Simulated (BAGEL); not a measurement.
# C4H4O (SMILES c1ccoc1) at 3 levels

Aim: a comparison of 3 runs (HF/def2-SVP, RI-MP2/x2c-SVPall, RI-MP2/6-311+G**) of C4H4O. 

Program for the calculation: BAGEL 1.2.2.

**What is known from experiment.**

Furan is a planar aromatic ring of four carbon atoms and one oxygen, with C₂ᵥ symmetry. The atoms are numbered from oxygen, so that C2 and C5 are the α carbons and C3 and C4 the β carbons.

A compiled substitution structure from microwave spectroscopy has C–O bonds of 1.362 Å, C2–C3 bonds of 1.361 Å, a C3–C4 bond of 1.431 Å and a C–O–C angle of 106.6° [6]. Substitution lengths contain residual vibrational effects and can differ from equilibrium ones by a few thousandths of an ångström. The C3–C4 bond is clearly the longest in the ring, but the 0.001 Å between C–O and C2–C3 does not settle their order at equilibrium. The electric dipole moment is given in a reference work as 0.66 D [5].

The first ionisation energy is listed in reference works as 8.88 eV [2] and 8.883 eV [3], which are the same to within rounding. A compiled O 1s binding energy from X-ray photoelectron spectroscopy is 539.4 ± 0.2 eV [4].

At the carbon K-edge, the static X-ray absorption spectrum of un-pumped furan gas, taken in transmission with an attosecond high-harmonic source, has a double peak at about 285.6 and 286.5 eV [7]. The two peaks are assigned to C 1s → π* transitions of the two inequivalent kinds of carbon [7]. They are excitation energies, to be compared with core-excited states and not with C 1s ionisation energies. Their separation is about 0.9 eV.

Positrons bind to the molecule with an energy of 52 ± 5 meV, derived from the shift of the C–H stretch resonance in the energy-resolved annihilation spectrum of the gas [1].

Sources

[1] "Positron annihilation and binding in aromatic and other ring molecules" (2023, arXiv:2312.02779)
[2] a printed reference work, on atmospheric pressure photoionization in mass spectrometry
[3] a printed reference work, on ionisation energies and formation enthalpies of molecules
[4] a printed reference work, on core-level binding energies of small gas molecules
[5] a printed reference work, on electric dipole moments of carbon-containing molecules
[6] a printed reference work, on microwave structures of aromatic five-membered ring molecules
[7] "Non-Adiabatic Electronic and Vibrational Ring-Opening Dynamics resolved with Attosecond Core-Level Spectroscopy" (2022, arXiv:2209.04330)

This is context; the session makes no direct comparison.

## (1) The structure to begin with

C4H4O: 9 atoms, total charge 0, spin state singlet. SMILES: `c1ccoc1`. The shape is that of a PBE0-D4/def2-TZVP optimisation.

Bond lengths: C1–C2 1.427 Å, C2–C3 1.353 Å, C3–O4 1.351 Å, C1–C5 1.353 Å, O4–C5 1.351 Å, C1–H6 1.078 Å, C2–H7 1.078 Å, C3–H8 1.077 Å, C5–H9 1.077 Å. Some angles: C1–C2–C3 106.0°, C2–C1–C5 106.0°, C2–C3–O4 110.5°, C3–O4–C5 107.0°, C1–C5–O4 110.5°, C1–C2–H7 127.6°, C3–C2–H7 126.5°, C2–C1–H6 127.6°, C5–C1–H6 126.5°, C2–C3–H8 133.4°.

## (2) A single-point energy at HF/def2-SVP (run 1)

Contents of calc.json:

```json
{ "bagel" : [

{
  "title" : "molecule",
  "basis" : "svp",
  "df_basis" : "qzvpp-jkfit",
  "angstrom" : "true",
  "geometry" : [
    { "atom" : "C", "xyz" : [    0.281100,    0.977400,   -0.084000 ] },
    { "atom" : "C", "xyz" : [    0.817600,   -0.248800,   -0.579600 ] },
    { "atom" : "C", "xyz" : [   -0.000500,   -1.224800,   -0.122600 ] },
    { "atom" : "O", "xyz" : [   -1.001000,   -0.697400,    0.616400 ] },
    { "atom" : "C", "xyz" : [   -0.817300,    0.641100,    0.630900 ] },
    { "atom" : "H", "xyz" : [    0.663600,    1.973100,   -0.240900 ] },
    { "atom" : "H", "xyz" : [    1.694300,   -0.382300,   -1.192800 ] },
    { "atom" : "H", "xyz" : [   -0.006600,   -2.296600,   -0.230700 ] },
    { "atom" : "H", "xyz" : [   -1.542600,    1.212000,    1.186300 ] }
  ]
},
{
  "title" : "hf",
  "df" : "false"
},
{
  "title" : "print",
  "file" : "orbitals.molden",
  "orbitals" : "true"
}

]}
```

Command:

```
$ BAGEL_NUM_THREADS=1 BAGEL calc.json > calc.out
```

Log:

```text
* using 1 threads per process

  ===============================================================
  ===============================================================

  *** Geometry ***

  { "atom" : "C", "xyz" : [      0.531202,      1.847018,     -0.158737 ] },
  { "atom" : "C", "xyz" : [      1.545040,     -0.470164,     -1.095285 ] },
  { "atom" : "C", "xyz" : [     -0.000945,     -2.314537,     -0.231680 ] },
  { "atom" : "O", "xyz" : [     -1.891616,     -1.317895,      1.164827 ] },
  { "atom" : "C", "xyz" : [     -1.544473,      1.211503,      1.192228 ] },
  { "atom" : "H", "xyz" : [      1.254022,      3.728619,     -0.455235 ] },
  { "atom" : "H", "xyz" : [      3.201763,     -0.722442,     -2.254065 ] },
  { "atom" : "H", "xyz" : [     -0.012472,     -4.339945,     -0.435960 ] },
  { "atom" : "H", "xyz" : [     -2.915092,      2.290348,      2.241782 ] },

  Number of auxiliary basis functions:      449

  Since a DF basis is specified, we compute 2- and 3-index integrals:
    o Being stored without compression. Storage requirement is 0.029 GB

  Number of basis functions:       90
  Number of electrons      :       36

    * METHOD: MOLECULE                             0.18

  *** RHF ***

  === Nuclear Repulsion ===
   161.7916438937

      * DIIS with orbital gradients will be used.

  === RHF iteration (svp) ===
      0       -207.71898097          0.06248091           0.45
      1       -225.64260953          0.06924365           0.45
      2       -227.95894142          0.02898260           0.43
      3       -228.42747100          0.00700277           0.43
      4       -228.45196992          0.00227278           0.43
      5       -228.45442857          0.00034998           0.43
      6       -228.45454270          0.00011986           0.42
      7       -228.45455460          0.00005028           0.41
      8       -228.45455808          0.00001787           0.41
      9       -228.45455877          0.00000654           0.40
     10       -228.45455885          0.00000213           0.40
     11       -228.45455886          0.00000104           0.39
     12       -228.45455886          0.00000053           0.41
     13       -228.45455886          0.00000017           0.38
     14       -228.45455886          0.00000005           0.37
     15       -228.45455886          0.00000002           0.35
     16       -228.45455886          0.00000001           0.35
     17       -228.45455886          0.00000000           0.33
    * SCF iteration converged.

    * Permanent dipole moment:
           (   -0.222651,    -0.152538,     0.136235) a.u.

    * METHOD: HF                                   7.40

    * METHOD: PRINT                                0.02

  ===============================================================
```

Run time: 8.1 s. Hardware: 1 thread of Arm Neoverse V2, shared host; peak memory 0.08 GiB.

## (3) Energy and forces at RI-MP2/x2c-SVPall (DKH2, density fitting with svp-jkfit, cc-pvtz-ri for correlation) (run 2)

Contents of input.json:

```json
{ "bagel": [

{
  "title": "molecule",
  "basis": "x2c-svpall.json",
  "df_basis": "svp-jkfit",
  "angstrom": "true",
  "dkh": "true",
  "geometry": [
    { "atom": "C", "xyz": [    0.281100,    0.977400,   -0.084000 ] },
    { "atom": "C", "xyz": [    0.817600,   -0.248800,   -0.579600 ] },
    { "atom": "C", "xyz": [   -0.000500,   -1.224800,   -0.122600 ] },
    { "atom": "O", "xyz": [   -1.001000,   -0.697400,    0.616400 ] },
    { "atom": "C", "xyz": [   -0.817300,    0.641100,    0.630900 ] },
    { "atom": "H", "xyz": [    0.663600,    1.973100,   -0.240900 ] },
    { "atom": "H", "xyz": [    1.694300,   -0.382300,   -1.192800 ] },
    { "atom": "H", "xyz": [   -0.006600,   -2.296600,   -0.230700 ] },
    { "atom": "H", "xyz": [   -1.542600,    1.212000,    1.186300 ] }
  ]
},
{
  "title": "force",
  "method": [
    {
      "title": "mp2",
      "ncore": 5,
      "aux_basis": "cc-pvtz-ri"
    }
  ]
}

]}
```

The basis set x2c-SVPall is read from a file made from the Basis Set Exchange's data (not shown).

Command:

```
$ BAGEL_NUM_THREADS=1 BAGEL input.json > input.out
```

Log:

```text
* using 1 threads per process

  ===============================================================
  ===============================================================

  *** Geometry ***

  { "atom" : "C", "xyz" : [      0.531202,      1.847018,     -0.158737 ] },
  { "atom" : "C", "xyz" : [      1.545040,     -0.470164,     -1.095285 ] },
  { "atom" : "C", "xyz" : [     -0.000945,     -2.314537,     -0.231680 ] },
[... 5 lines of this table left out ...]
  { "atom" : "H", "xyz" : [     -2.915092,      2.290348,      2.241782 ] },

  Number of auxiliary basis functions:      449

  Since a DF basis is specified, we compute 2- and 3-index integrals:
    o Being stored without compression. Storage requirement is 0.029 GB

  Number of basis functions:       90
  Number of electrons      :       36

    * METHOD: MOLECULE                             0.18

  The gradients will be computed analytically.

  *** RHF ***

  === Nuclear Repulsion ===
   161.7916438937

      * DIIS with orbital gradients will be used.

  === RHF iteration (x2c-svpall.json) ===
      0       -228.42929647          0.01365574           0.04
      1       -228.54298027          0.00651259           0.04
      2       -228.56158715          0.00154013           0.04
[... 10 lines of this table left out ...]
     13       -228.56330118          0.00000001           0.04
    * SCF iteration converged.

    * Permanent dipole moment:
           (   -0.222178,    -0.152215,     0.135945) a.u.

  === DF-MP2 calculation ===

    * freezing 5 orbitals
  Number of auxiliary basis functions:      525

  Since a DF basis is specified, we compute 2- and 3-index integrals:
    o Being stored without compression. Storage requirement is 0.034 GB

  Number of basis functions:       90
  Number of electrons      :       36

      MP2 correlation energy:   -0.7039917550

    * Permanent dipole moment: MP2 unrelaxed
           (   -0.205115,    -0.140527,     0.125504) a.u.

  === Z-vector iteration ===

      0     0.00056887595444           0.01
      1     0.00016303009657           0.01
      2     0.00007076723151           0.01
[... 6 lines of this table left out ...]
      9     0.00000000373666           0.01

    * Permanent dipole moment: MP2 relaxed
           (   -0.151691,    -0.103942,     0.092815) a.u.

  * Nuclear energy gradient

    o Atom   0
        x         -0.0118847460
        y         -0.0034537858
        z          0.0078283328
    o Atom   1
        x         -0.0088148049
        y         -0.0106759731
        z          0.0048519783
    o Atom   2
        x          0.0086353934
        y          0.0093453851
        z         -0.0049080425
    o Atom   3
        x          0.0043143971
        y          0.0028772772
        z         -0.0026107815
    o Atom   4
        x          0.0109497737
        y          0.0041296568
        z         -0.0071158706
    o Atom   5
        x         -0.0023767445
        y         -0.0061233197
        z          0.0009904445
    o Atom   6
        x         -0.0053828292
        y          0.0007872199
        z          0.0037546763
    o Atom   7
        x          0.0000398399
        y          0.0066785244
        z          0.0006764772
    o Atom   8
        x          0.0045197205
        y         -0.0035649847
        z         -0.0034672146

    * METHOD: FORCE                                4.25

  ===============================================================
```

It took 4.8 s on 1 thread of Arm Neoverse V2, shared host; peak memory 0.25 GiB.

## (4) A single-point energy at RI-MP2/6-311+G(d,p) (density fitting with qzvpp-jkfit) (run 3)

input.json: that of step 3 with these lines changed.

```diff
@@ -4,6 +4,5 @@
   "title": "molecule",
-  "basis": "x2c-svpall.json",
-  "df_basis": "svp-jkfit",
-  "angstrom": "true",
-  "dkh": "true",
+  "basis": "6-311+gss.json",
+  "df_basis": "qzvpp-jkfit",
+  "angstrom": true,
   "geometry": [
@@ -20,12 +19,4 @@
 },
-{
-  "title": "force",
-  "method": [
-    {
-      "title": "mp2",
-      "ncore": 5,
-      "aux_basis": "cc-pvtz-ri"
-    }
-  ]
-}
+{ "title": "hf" },
+{ "title": "mp2", "ncore": 5 }
```

The basis set 6-311+G** is read from a file made from the Basis Set Exchange's data (not shown).

Command:

```
$ BAGEL_NUM_THREADS=1 BAGEL input.json > input.out
```

Log:

```text
* using 1 threads per process

  ===============================================================
  ===============================================================

  *** Geometry ***

  { "atom" : "C", "xyz" : [      0.531202,      1.847018,     -0.158737 ] },
  { "atom" : "C", "xyz" : [      1.545040,     -0.470164,     -1.095285 ] },
  { "atom" : "C", "xyz" : [     -0.000945,     -2.314537,     -0.231680 ] },
  { "atom" : "O", "xyz" : [     -1.891616,     -1.317895,      1.164827 ] },
  { "atom" : "C", "xyz" : [     -1.544473,      1.211503,      1.192228 ] },
  { "atom" : "H", "xyz" : [      1.254022,      3.728619,     -0.455235 ] },
  { "atom" : "H", "xyz" : [      3.201763,     -0.722442,     -2.254065 ] },
  { "atom" : "H", "xyz" : [     -0.012472,     -4.339945,     -0.435960 ] },
  { "atom" : "H", "xyz" : [     -2.915092,      2.290348,      2.241782 ] },

  Number of auxiliary basis functions:      449

  Since a DF basis is specified, we compute 2- and 3-index integrals:
    o Being stored without compression. Storage requirement is 0.064 GB

  Number of basis functions:      134
  Number of electrons      :       36

    * METHOD: MOLECULE                             0.25

  *** RHF ***

  === Nuclear Repulsion ===
   161.7916438937

      * DIIS with orbital gradients will be used.

  === RHF iteration (6-311+gss.json) ===
      0       -228.36446439          0.02254419           0.09
      1       -228.60264040          0.01305500           0.08
      2       -228.68083216          0.00194824           0.08
      3       -228.68323507          0.00101709           0.08
      4       -228.68377853          0.00014176           0.08
      5       -228.68379550          0.00004872           0.08
      6       -228.68379799          0.00002512           0.15
      7       -228.68379898          0.00000687           0.08
      8       -228.68379908          0.00000219           0.08
      9       -228.68379909          0.00000091           0.08
     10       -228.68379909          0.00000036           0.08
     11       -228.68379909          0.00000014           0.08
     12       -228.68379909          0.00000004           0.08
     13       -228.68379909          0.00000002           0.08
     14       -228.68379909          0.00000001           0.08
    * SCF iteration converged.

    * Permanent dipole moment:
           (   -0.241232,    -0.165267,     0.147585) a.u.

    * METHOD: HF                                   1.48

  *** RHF ***

  === Nuclear Repulsion ===
   161.7916438937

      * DIIS with orbital gradients will be used.

  === RHF iteration (6-311+gss.json) ===
      0       -228.68379909          0.00000000           0.07
    * SCF iteration converged.

    * Permanent dipole moment:
           (   -0.241232,    -0.165266,     0.147585) a.u.

  === DF-MP2 calculation ===

    * freezing 5 orbitals
    * 3-index integral transformation done
    * assembly done

      MP2 correlation energy:   -0.7510257682      0.08

      MP2 total energy:       -229.4348248540

    * METHOD: MP2                                  0.26

  ===============================================================
```

Run time: 2.2 s. Hardware: 1 thread of Arm Neoverse V2, shared host; peak memory 0.17 GiB.

## (5) Overview of the runs

```
run                                                                                 level  integral approximation      task  fitting correlation  energy (Eh)  dipole moment (D)  wall time
  1                                                                           HF/def2-SVP                    none    energy                    –  -228.454559               0.77      8.1 s
  2  RI-MP2/x2c-SVPall (DKH2, density fitting with svp-jkfit, cc-pvtz-ri for correlation)               svp-jkfit  gradient           cc-pvtz-ri  -229.267293               0.52      4.8 s
  3                                   RI-MP2/6-311+G** (density fitting with qzvpp-jkfit)             qzvpp-jkfit    energy                    –  -229.434825                  –      2.2 s
```

## (6) Outcome

| quantity | value |
| --- | --- |
| run 3: total energy | -229.43482 Eh |
| run 3: correlation energy (5 core orbitals frozen) | -751.0 mEh |

All runs together took 15 s, the longest 8.1 s.
